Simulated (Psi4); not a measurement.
# S2 (SMILES S=S) at UMP2/cc-pVTZ

What is the vertical ionisation energy of S2 at UMP2/cc-pVTZ? 

The results are computed with Psi4 1.11.

10 further runs of the same task are left out: 8 that didn't finish, 2 set aside as unsound or not needed.

**Experimental background.**

Reference works put the equilibrium bond length of gaseous S₂ at 1.889 Å [7] and, rounded, 1.89 Å [8]. The harmonic stretching constant is 725.68 cm⁻¹ for ³²S₂ [7], with 725.6 cm⁻¹ also tabulated [8]; both are harmonic constants, not observed fundamentals. For dissociation into two sulfur atoms, compilations give 102.6 kcal/mol at 298 K [4], a figure that recurs as the S–S bond energy [5], and a D₀ of 4.38 eV [6]. D₀ is counted from the lowest vibrational level to ground-state atoms. A well depth calculated without spin-orbit coupling should therefore exceed it by about 0.09 eV, half from zero-point energy and half from the spin-orbit splitting of the atoms. The compiled enthalpy of formation of the gas is 30.80 ± 0.2 kcal/mol at 0 K [1] and 31.02 kcal/mol at 298.15 K, the latter relative to rhombic sulfur [2]; a third table has 129.03 kJ/mol [3], which falls between them. These enthalpies involve the solid element as well as the molecule, so the dissociation energy is the more direct comparison for a molecular calculation.

The first ionisation energy is compiled as 9.36 eV [9] and 9.4 eV [8], while a photoelectron value of 9.38 eV is quoted from earlier work [10]. The compiled electron affinity is 1.66 eV [11]. Double ionisation was measured by electron-ion coincidence spectroscopy on an effusive vapour from heated HgS, with ion selection used to exclude mercury contamination [10]. Spectra taken at photon energies of 40.81 and 90 eV were very similar and place vertical double ionisation at 27.3 ± 0.8 eV, leading to the ¹Σg⁺ state formed by removing the two outermost πg electrons [10]. By comparison with calculations, the next two dication states were assigned as 1 ³Σu⁺, a weak shoulder with an energy of 28.8 ± 0.8 eV, and 1 ³Δu, a stronger peak near 30.0 ± 0.8 eV [10]. In the charge-separated channel, which yields S⁺ + S⁺, the most prominent feature lies at 30.9 ± 0.8 eV and was identified as 1 ³Πg [10]. The error ranges of neighbouring dication states overlap.

Sources

[1] a printed reference work, on enthalpies of formation of small gas molecules
[2] a printed reference work, on heats and free energies of formation of compounds
[3] a printed reference work, on thermochemical and exergy tables of inorganic chemicals
[4] a printed reference work, on bond dissociation energies of gaseous molecules
[5] a printed reference work, on lone pairs, electronegativity and diatomic bond energies
[6] a printed reference work, on spectroscopic constants of diatomic molecules
[7] a printed reference work, on spectroscopic constants of diatomic molecules
[8] a printed reference work, on atomic polarizabilities and spectroscopic constants of diatomic molecules
[9] a printed reference work, on ionic radii, ionisation potentials and electron affinities
[10] "An experimental and theoretical characterization of the electronic structure of doubly ionised disulfur" (2022, doi:10.1038/s41598-022-16327-8)
[11] a printed reference work, on molecular dipole moments, polarizabilities and electron affinities

This is context; the session makes no direct comparison.

### Step 1. The system as given

S2 has 2 atoms, charge 0, and is taken as a triplet. As SMILES, `S=S`. Geometry: the measured bond length.

Bond lengths: S1–S2 1.889 Å.

### Step 2. The energy at UMP2/cc-pVTZ

File s2.json:

```json
{
 "schema_name": "qcschema_input",
 "schema_version": 1,
 "molecule": {
  "schema_name": "qcschema_molecule",
  "schema_version": 2,
  "symbols": ["S", "S"],
  "geometry": [0.0, 0.0, 0.0, 0.0, 0.0, 3.57007059],
  "molecular_charge": 0,
  "molecular_multiplicity": 3,
  "fix_symmetry": "c1",
  "fix_com": true,
  "fix_orientation": true
 },
 "driver": "energy",
 "model": {
  "method": "mp2",
  "basis": "cc-pVTZ"
 },
 "keywords": {
  "reference": "uhf",
  "puream": true,
  "e_convergence": 1e-09,
  "d_convergence": 1e-08,
  "scf_type": "pk",
  "num_frozen_docc": 10,
  "mp2_type": "conv",
  "maxiter": 100
 }
}
```

Command:

```console
$ psi4 --qcschema s2.json -n 1 --memory 1600MB
```

stdout:

```text
[...]
  Running in c1 symmetry.
[...]
  Nuclear repulsion =   71.707265597793125
[...]
  Multiplicity = 3
[...]
  Nalpha       = 17
  Nbeta        = 15
[...]
    Number of basis functions: 68
[...]
   @UHF iter   1:  -795.07444870191307   -4.07243e-01   2.38393e-03 DIIS/ADIIS
[...]
   @UHF iter  11:  -795.09666326629235   -2.38742e-12   3.92586e-09 DIIS
[...]
   @S^2 Observed:                2.052162401E+00
[...]
    Orbital Energies [Eh]
    ---------------------
    Alpha Occupied:
       1A    -92.018363     2A    -92.018360     3A     -9.018329
       4A     -9.017973     5A     -6.704962     6A     -6.704962
       7A     -6.704891     8A     -6.704891     9A     -6.694850
      10A     -6.693854    11A     -1.113254    12A     -0.866389
      13A     -0.536091    14A     -0.536091    15A     -0.532571
      16A     -0.379534    17A     -0.379534
    Alpha Virtual:
      18A      0.131533    19A      0.319848    20A      0.365591
      21A      0.365591    22A      0.383768    23A      0.425940
      24A      0.425940    25A      0.431487    26A      0.446905
[...]
  @UHF Final Energy:  -795.09666326629235
   => Energetics <=
    Nuclear Repulsion Energy =             71.7072655977931248
    One-Electron Energy =               -1241.7797348067715575
    Two-Electron Energy =                 374.9758059426860655
    Total Energy =                       -795.0966632662923530
  UHF NO Occupations:
  HONO-2 :   14  A 1.9900900
  HONO-1 :   16  A 1.0000000
[...]
 Multipole Moments:
 ------------------------------------------------------------------------------------
     Multipole            Electronic (a.u.)      Nuclear  (a.u.)        Total (a.u.)
 ------------------------------------------------------------------------------------
 L = 1.  Multiply by 2.5417464519 to convert [e a0] to [Debye]
 Dipole X            :         -0.0000000            0.0000000           -0.0000000
 Dipole Y            :          0.0000000            0.0000000            0.0000000
 Dipole Z            :        -57.1211294           57.1211294            0.0000000
 Magnitude           :                                                    0.0000000
[...]
	SCS-MP2 Total Energy (a.u.)        :  -795.39915279834372
	SOS-MP2 Total Energy (a.u.)        :  -795.37144378808534
	SCSN-MP2 Total Energy (a.u.)       :  -795.24296684045703
[...]
	SOS-PI-MP2 Total Energy (a.u.)     :  -795.41724054171755
[...]
	MP2 Total Energy (a.u.)            :  -795.40877406522861
[...]
```

The result, in JSON:

```text
{
 "driver": "energy",
 "model": {
  "method": "mp2",
  "basis": "cc-pVTZ"
 },
 "success": true,
 "return_result": -795.4087740652286,
 "properties": {
  "calcinfo_nbasis": 68,
  "calcinfo_nmo": 68,
  "calcinfo_nalpha": 17,
  "calcinfo_nbeta": 15,
  "calcinfo_natom": 2,
  "nuclear_repulsion_energy": 71.70726559779312,
  "return_energy": -795.4087740652286,
  "scf_one_electron_energy": -1241.7797348067716,
  "scf_two_electron_energy": 374.97580594268607,
  "scf_dipole_moment": [-3.539412364795701e-15, 7.147254099867946e-16, 1.9184653865522705e-13],
  "scf_total_energy": -795.0966632662924,
  "scf_iterations": 11,
  "mp2_same_spin_correlation_energy": -0.08312703077537516,
  "mp2_opposite_spin_correlation_energy": -0.22898376816085053,
  "mp2_singles_energy": 0.0,
  "mp2_doubles_energy": -0.3121107989362257,
  "mp2_correlation_energy": -0.3121107989362599,
  "mp2_total_energy": -795.4087740652286
 }
}
```

Wall time 13 s (1 thread of AMD EPYC 7R43 (Zen 3), shared host); peak memory 0.42 GiB.

### Step 3. The doublet cation, same level

File input.dat:

```
memory 1600 mb

molecule {
  1 2
  S      0.000000     0.000000     0.000000
  S      0.000000     0.000000     1.889200
  symmetry c1
  no_reorient
  no_com
}

set globals {
  reference uhf
  puream true
  e_convergence 1e-09
  d_convergence 1e-08
  scf_type pk
  num_frozen_docc 10
  mp2_type conv
  maxiter 100
}

E, wfn = energy("mp2/cc-pVTZ", return_wfn=True)
```

Command:

```console
$ psi4 -i input.dat -o output.dat -n 1
```

output.dat:

```text
[...]
  Running in c1 symmetry.
[...]
  Nuclear repulsion =   71.707265472962106
[...]
  Multiplicity = 2
[...]
  Nalpha       = 16
  Nbeta        = 15
[...]
    Number of basis functions: 68
[...]
   @UHF iter   1:  -794.70551821564368   -3.83127e-02   3.19291e-03 DIIS/ADIIS
[...]
   @UHF iter  11:  -794.74707320671143   -5.00222e-12   3.02658e-09 DIIS
[...]
   @S^2 Observed:                7.779104089E-01
[...]
    Orbital Energies [Eh]
    ---------------------
    Alpha Occupied:
       1A    -92.354864     2A    -92.354860     3A     -9.347348
       4A     -9.346924     5A     -7.034803     6A     -7.034734
       7A     -7.024290     8A     -7.024188     9A     -7.023891
      10A     -7.022889    11A     -1.393872    12A     -1.119949
      13A     -0.821723    14A     -0.814682    15A     -0.737125
      16A     -0.663323
    Alpha Virtual:
      17A     -0.320929    18A     -0.115529    19A      0.073721
      20A      0.121335    21A      0.121457    22A      0.148732
      23A      0.164978    24A      0.166476    25A      0.187028
[...]
  @UHF Final Energy:  -794.74707320671143
   => Energetics <=
    Nuclear Repulsion Energy =             71.7072654729621064
    One-Electron Energy =               -1231.6827858414133061
    Two-Electron Energy =                 365.2284471617398935
    Total Energy =                       -794.7470732067113204
  UHF NO Occupations:
  HONO-2 :   14  A 1.9974156
  HONO-1 :   15  A 1.9908352
[...]
 Multipole Moments:
 ------------------------------------------------------------------------------------
     Multipole            Electronic (a.u.)      Nuclear  (a.u.)        Total (a.u.)
 ------------------------------------------------------------------------------------
 L = 1.  Multiply by 2.5417464519 to convert [e a0] to [Debye]
 Dipole X            :          0.0000000            0.0000000            0.0000000
 Dipole Y            :          0.0000000            0.0000000            0.0000000
 Dipole Z            :        -55.3360942           57.1211295            1.7850353
 Magnitude           :                                                    1.7850353
[...]
	SCS-MP2 Total Energy (a.u.)        :  -795.06411659555715
	SOS-MP2 Total Energy (a.u.)        :  -795.03716744609358
	SCSN-MP2 Total Energy (a.u.)       :  -794.88936471587920
[...]
	SOS-PI-MP2 Total Energy (a.u.)     :  -795.08551648599064
[...]
	MP2 Total Energy (a.u.)            :  -795.06966585458736
[...]
```

Wall time 12 s (1 thread of AMD EPYC 7R43 (Zen 3), shared host); peak memory 0.42 GiB.

### Step 4. Summary of results

At UMP2/cc-pVTZ, 10 core orbitals frozen:

| quantity | value |
| --- | --- |
| triplet S2: total energy | -795.40877 Eh |
| triplet S2: HOMO energy (Hartree–Fock orbitals) (highest over α and β) | -10.33 eV |
| triplet S2: LUMO energy (Hartree–Fock orbitals) (lowest over α and β) | 0.33 eV |
| triplet S2: correlation energy (10 core orbitals frozen) | -312.1 mEh |
| triplet S2: ⟨S²⟩ of the reference determinant | 2.052 |
| doublet cation: total energy | -795.06967 Eh |
| doublet cation: HOMO energy (Hartree–Fock orbitals) (highest over α and β) | -18.05 eV |
| doublet cation: LUMO energy (Hartree–Fock orbitals) (lowest over α and β) | -8.73 eV |
| doublet cation: correlation energy (10 core orbitals frozen) | -322.6 mEh |
| doublet cation: ⟨S²⟩ of the reference determinant | 0.778 |
| vertical ionisation energy (to the doublet cation) | 9.228 eV |

What this shows: Removing an electron at fixed nuclei costs 9.23 eV (890 kJ/mol).
